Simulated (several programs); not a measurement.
**What each method gives for ZnF₂ (P4_2/mnm)**

Measured values to be reproduced:
- volume: 11.55 Å³ an atom (from the lattice constants; tetragonal a; a printed reference work on rutile and cadmium iodide crystal structures)

ZnF₂ (started from an entry of an open crystallographic database), relaxed with r2SCAN in the unnamed code, was computed with several methods. Space group P4_2/mnm (No. 136), tetragonal; conventional cell a = 4.703 Å, c = 3.127 Å, 11.53 Å³ an atom. Zn has 6 F at 2.02–2.04 Å; F has 3 Zn at 2.02–2.04 Å. Calculated for a static, non-magnetic cell.

Space group P4_2/mnm (No. 136). a = 4.703 Å, b = 4.703 Å, c = 3.127 Å, α = 90.00°, β = 90.00°, γ = 90.00°
```tsv
atom	site	symmetry	x	y	z
Zn	2a	m.mm	0.0000	0.0000	0.0000
F	4f	m.2m	0.3032	0.3032	0.0000
```

Gaps and times are for a single point on this cell; volume and bulk modulus come from each method's own relaxation or energy curve at fixed shape, which is too stiff where a cell has free coordinates or axes. Times are rough, from shared hosts (AMD EPYC 7R13 Processor; Intel Xeon Platinum 8259CL CPU @ 2.50GHz; NVIDIA H100 80GB HBM3). A dagger marks a closed or tiny gap in a crystal that DFT finds insulating: a failure of the method or a wrong SCF state. A double dagger marks a value from a curve with shape and coordinates held. A star marks a curve whose lowest point is an end point. PM6 (MOPAC), PM7 (MOPAC), GFN1-xTB (tblite), GFN2-xTB (tblite) treat a cluster of cells at its zone centre, which samples few k points: where these miss a band edge, the gap comes out too large for that reason alone. Gaps from k meshes are read at a limited set of points (mesh, symmetry points, PBE's band edges), so each method's own least gap may be somewhat smaller. xTB and the PM methods were fitted mostly to molecules, and can miss a solid's gap by electronvolts. Minimal bases can be far off for gaps. Times of the plane-wave ladder aren't listed, since it ran on unlike processors and cards. GLLB-SC's gap includes the derivative discontinuity. d marks a direct gap, i an indirect one (no mark: not told apart), a dash a value that wasn't computed or didn't pass its checks.

```csv
method,kind,gap (eV),own volume (Å³/atom),bulk modulus (GPa),atoms computed,processor time
PBEsol,semilocal,–,11.61,–,6,–
light PBE (260 eV and a coarse mesh),light plane-wave,3.90 d,–,–,6,1.4 s
GFN1-xTB (tblite),tight binding,1.04†,–,–,cluster,–
PM7 (MOPAC),semi-empirical,3.48,–,–,cluster,–
LDA,semilocal,3.37 d,11.04,–,6,–
PM6 (MOPAC),semi-empirical,3.56,–,–,cluster,–
GFN1-xTB (DFTB+),tight binding,2.53 d,–,–,6,–
PBE,semilocal,3.58 d,12.19,103‡,6,–
GFN2-xTB (tblite),tight binding,5.71,10.31*‡,59*‡,cluster,–
r2SCAN,semilocal,4.28 d,11.53,122‡,6,–
PBE/SZV (CP2K),small basis,3.33 d,12.76*‡,106*‡,6,–
GLLB-SC (GPAW),model potential,6.66,–,–,6,–
PBE/DZVP (CP2K),small basis,3.55 d,12.28‡,104‡,6,–
PBE0,hybrid,6.90 i,–,–,6,–
r2SCAN0,hybrid,7.41 i,–,–,6,–
DDH-PBE0,hybrid,8.77 i,–,–,6,–
HSE06,hybrid,6.16 i,–,–,6,–
```

Against HSE06 (6.16 eV) and with closed or daggered gaps left aside, the nearest gap at the points sampled is that of GFN2-xTB (tblite) (-0.45 eV) and the farthest that of GFN1-xTB (DFTB+) (-3.63 eV). HSE06 is only a yardstick of convenience: for gaps this wide it usually falls short of measured ones, so a larger value can be the better one.

Volumes against r2SCAN's: PBEsol +0.7 %, LDA -4.3 %, PBE +5.8 %.

The two programs disagree on GFN1-xTB's gap by more than sampling explains, so neither value is safe.

Comparison with experiment:
- Volume, measured 11.55 Å³ an atom: PBEsol +0.5 %, LDA -4.5 %, PBE +5.5 %, r2SCAN -0.2 %.
The calculations are for a static lattice; samples hold vibrations, temperature and, in optical gaps, excitons. A measured value is shown where most reports agree with it, and only for the quantities listed.
